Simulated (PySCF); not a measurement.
**NO2 (nitrogen dioxide) at 6 levels**

Wanted: a comparison of 6 runs (UHF/3-21G, U-r2SCAN/cc-pVTZ, UBLYP/cc-pVTZ, UCAM-B3LYP/cc-pVTZ, UPBE0/cc-pVTZ, USVWN5/cc-pVTZ) of NO2 (nitrogen dioxide). The job is set up through a Python script.

Program for the calculation: PySCF 2.14.0.

1 further run of the same task is left out (set aside as unsound or not needed).

**What is known from experiment.**

Nitrogen dioxide is a bent molecule. In the gas phase, a compiled structure gives an N–O bond length of 1.188 ± 0.005 Å and an O–N–O angle of 134.10 ± 0.25° [4].

Its compiled enthalpy of formation from the elements, for the ideal gas at 0 K, is 8.59 ± 0.2 kcal/mol [1]. At 298 K, reference works give 34.23 ± 0.5 kJ/mol [2] and 7.93 kcal/mol [3]. The second of these is about 33 kJ/mol, so the two differ by roughly 1 kJ/mol, more than the uncertainty attached to the first. The molar heat capacity of the gas at constant volume is listed as 6.9 cal/(mol K) at room temperature [8].

The first adiabatic ionisation energy is 9.586 ± 0.002 eV [6] and the electron affinity 2.273 eV [7], both compiled values. The gas-phase proton affinity is tabulated as 591.0 kJ/mol [5]. For the oxygen 1s level, a compilation of gas-phase photoelectron data gives a binding energy of 541.3 eV [11].

The permanent electric dipole moment is listed as 0.316 × 10⁻¹⁸ esu cm, and the mean polarisability volume as 30.2 × 10⁻²⁵ cm³ [9].

In the near infrared, the ν₁+3ν₃ combination band of the main isotopologue, ¹⁶O¹⁴N¹⁶O, is centred at 5984.7 cm⁻¹, a value quoted from earlier work [10]. The same band of ¹⁸O¹⁴N¹⁸O was first observed at 5854 cm⁻¹, with a Fourier-transform spectrometer coupled to an optical cavity that lengthens the absorption path [10]. That measurement was made at room temperature on a gas mixture at a total pressure of 8.2 mbar, prepared by oxygen exchange between NO₂ and H₂¹⁸O [10]. Replacing both oxygen atoms thus lowers the band centre by about 131 cm⁻¹. Because of anharmonicity, both centres lie below the corresponding sums of harmonic wavenumbers.

Sources

[1] a printed reference work, on enthalpies of formation of small gas molecules
[2] a printed reference work, on thermodynamic properties of minerals and nitrogen compounds
[3] a printed reference work, on thermochemical properties of nickel, niobium and nitrogen compounds
[4] a printed reference work, on bond lengths and angles of inorganic molecules
[5] a printed reference work, on gas-phase proton affinities and ionisation energies
[6] a printed reference work, on ionisation energies of gas-phase atoms and small molecules
[7] a printed reference work, on electron affinities and ionization of atoms and molecules
[8] a printed reference work, on kinetic theory and specific heats of gases
[9] a printed reference work, on physical properties of adsorbate gases and vapors
[10] "Experimental observation of the ν1+3ν3 combination bands of 16O14N18O and 18O14N18O in the near infrared spectral region" (2024, doi:10.1016/j.heliyon.2024.e24853)
[11] a printed reference work, on core-level binding energies from photoelectron spectroscopy

The runs below aren't set against these values.

## (1) The molecule

NO2: 3 atoms, total charge 0, spin state doublet. As SMILES, `[O]N=O`. The coordinates come from a GFN2-xTB relaxation.

Bond lengths: O1–N2 1.181 Å, N2–O3 1.181 Å. Angles: O1–N2–O3 137.9°.

## (2) A single-point energy at UHF/3-21G (run 1)

Contents of job.py:

```python
from pyscf import gto

mol = gto.Mole()
mol.atom = '''
O    0.201690  -1.092400  -0.004860
N   -0.247880  -0.008390  -0.136210
O    0.046180   1.100790   0.141070
'''
mol.verbose = 3
mol.max_memory = 1860
mol.spin = 1
mol.basis = '3-21g'
mol.charge = 0
mol.build()

myscf = mol.UHF()
myscf.conv_tol = 1e-10
myscf.kernel()
if not myscf.converged:
    myscf = myscf.newton().run(myscf.mo_coeff, myscf.mo_occ)

e_tot = myscf.e_tot
print(f'total energy: {e_tot:.8f} hartree')
```

Run with:

```bash
$ OMP_NUM_THREADS=1 python job.py
```

What it wrote:

```text
converged SCF energy = -202.841856137764  <S^2> = 0.76491163  2S+1 = 2.0148565
total energy: -202.84185614 hartree
```

It took 0.69 s on 1 thread of Arm Neoverse V2, shared host; peak memory 0.12 GiB.

## (3) The energy at U-r2SCAN/cc-pVTZ (run 2)

Contents of calc.py:

```python
from pyscf import gto, dft

mol = gto.M(
    atom='''
O      0.381139    -2.064337    -0.009184
N     -0.468425    -0.015855    -0.257400
O      0.087268     2.080192     0.266584
''',
    unit='bohr',
    charge=0,
    verbose=3,
    basis='cc-pvtz',
    spin=1,
    max_memory=1860,
)

mf = dft.UKS(mol, xc='r2scan')
mf.grids.level = 5
mf.conv_tol = 1e-10
mf.kernel()
if not mf.converged:
    mf = mf.newton().run(mf.mo_coeff, mf.mo_occ)

e_tot = mf.e_tot
print('E = %.10f Eh' % e_tot)
```

Run with:

```bash
$ OMP_NUM_THREADS=1 python calc.py
```

What it wrote:

```text
WARN: HOMO -0.199710625970127 >= LUMO -0.199710625970125

converged SCF energy = -205.067296222204  <S^2> = 0.75375336  2S+1 = 2.0037498
E = -205.0672962222 Eh
```

Wall time 33 s (1 thread of Arm Neoverse V2, shared host); peak memory 0.48 GiB.

Run 3 isn't shown in full; the table further down has it.

## (4) The energy at UCAM-B3LYP/cc-pVTZ (run 4)

Contents of job.py:

```python
from pyscf import gto, dft

mol = gto.M(
    atom='''
O      0.381139    -2.064337    -0.009184
N     -0.468425    -0.015855    -0.257400
O      0.087268     2.080192     0.266584
''',
    spin=1,
    basis='cc-pvtz',
    verbose=3,
    unit='bohr',
    charge=0,
    max_memory=1860,
)

ks = dft.UKS(mol, xc='cam-b3lyp')
ks.conv_tol = 1e-10
ks.grids.level = 5
ks.kernel()
if not ks.converged:
    ks = ks.newton().run(ks.mo_coeff, ks.mo_occ)

etot = ks.e_tot
print(f'total energy: {etot:.8f} hartree')
```

Run with:

```bash
$ OMP_NUM_THREADS=1 python job.py
```

What it wrote:

```text
WARN: HOMO -0.184259814189206 >= LUMO -0.184259814189202

converged SCF energy = -205.085579141442  <S^2> = 0.75401028  2S+1 = 2.0040063
total energy: -205.08557914 hartree
```

It took 21 s on 1 thread of Arm Neoverse V2, shared host; peak memory 0.44 GiB.

Run 5 isn't shown in full; the table further down has it.

## (5) A single-point energy at USVWN5/cc-pVTZ (run 6)

Contents of job.py:

```python
# nitrogen dioxide
from pyscf import gto, dft

mol = gto.Mole()
mol.atom = 'O 0.201690 -1.092400 -0.004860; N -0.247880 -0.008390 -0.136210; O 0.046180 1.100790 0.141070'
mol.charge = 0
mol.basis = 'cc-pvtz'
mol.verbose = 4
mol.max_memory = 1860
mol.spin = 1
mol.build()

calc0 = dft.UKS(mol, xc='svwn')
calc0.grids.level = 5
calc0.conv_tol = 1e-10
calc0.kernel()
if not calc0.converged:
    calc0 = calc0.newton().run(calc0.mo_coeff, calc0.mo_occ)

etot = calc0.e_tot
print('Final energy', etot)
```

Run with:

```bash
$ OMP_NUM_THREADS=1 python job.py
```

What it wrote:

```text
PySCF version 2.14.0

[INPUT] num. atoms = 3
[INPUT] num. electrons = 23
[INPUT] charge = 0
[INPUT] spin (= nelec alpha-beta = 2S) = 1
[INPUT] symmetry False subgroup None
[INPUT] Mole.unit = angstrom
[INPUT] Symbol           X                Y                Z      unit          X                Y                Z       unit  Magmom
[INPUT]  1 O      0.201690000000  -1.092400000000  -0.004860000000 AA    0.381138862064  -2.064336818475  -0.009184068965 Bohr   0.0
[INPUT]  2 N     -0.247880000000  -0.008390000000  -0.136210000000 AA   -0.468425311757  -0.015854802185  -0.257399595427 Bohr   0.0
[INPUT]  3 O      0.046180000000   1.100790000000   0.141070000000 AA    0.087267552432   2.080191620660   0.266583664392 Bohr   0.0

[... 88 lines left out ...]
converged SCF energy = -203.689334445185  <S^2> = 0.75095495  2S+1 = 2.0009547
Final energy -203.68933444518467
```

It took 9.6 s on 1 thread of Arm Neoverse V2, shared host; peak memory 0.28 GiB.

## (6) The series

```csv
run,level,integration grid,energy (Eh),dipole moment (D),HOMO energy (eV),LUMO energy (eV),wall time
1,UHF/3-21G,–,-202.841856,0.56,-12.98,1.86,0.69 s
2,U-r2SCAN/cc-pVTZ,5,-205.067296,0.24,-6.42,-4.09,33 s
3,UBLYP/cc-pVTZ,5,-205.150726,0.21,-5.82,-4.35,14 s
4,UCAM-B3LYP/cc-pVTZ,5,-205.085579,0.32,-9.46,-2.10,21 s
5,UPBE0/cc-pVTZ,5,-204.941937,0.29,-7.88,-3.20,16 s
6,USVWN5/cc-pVTZ,5,-203.689334,0.20,-5.97,-4.77,9.6 s
```

## (7) Outcome

| quantity | value |
| --- | --- |
| run 6: total energy | -203.68933 Eh |
| run 6: dipole moment | 0.20 D |
| run 6: HOMO energy (highest over α and β) | -5.97 eV |
| run 6: LUMO energy (lowest over α and β) | -4.77 eV |
| run 6: ⟨S²⟩ | 0.751 |

In words: The dipole moment (its size) runs from 0.20 D (USVWN5/cc-pVTZ) to 0.56 D (UHF/3-21G). The two ends differ in method and basis. Totals of different functionals can't be ranked against each other. All runs together took 94 s, the longest 33 s.
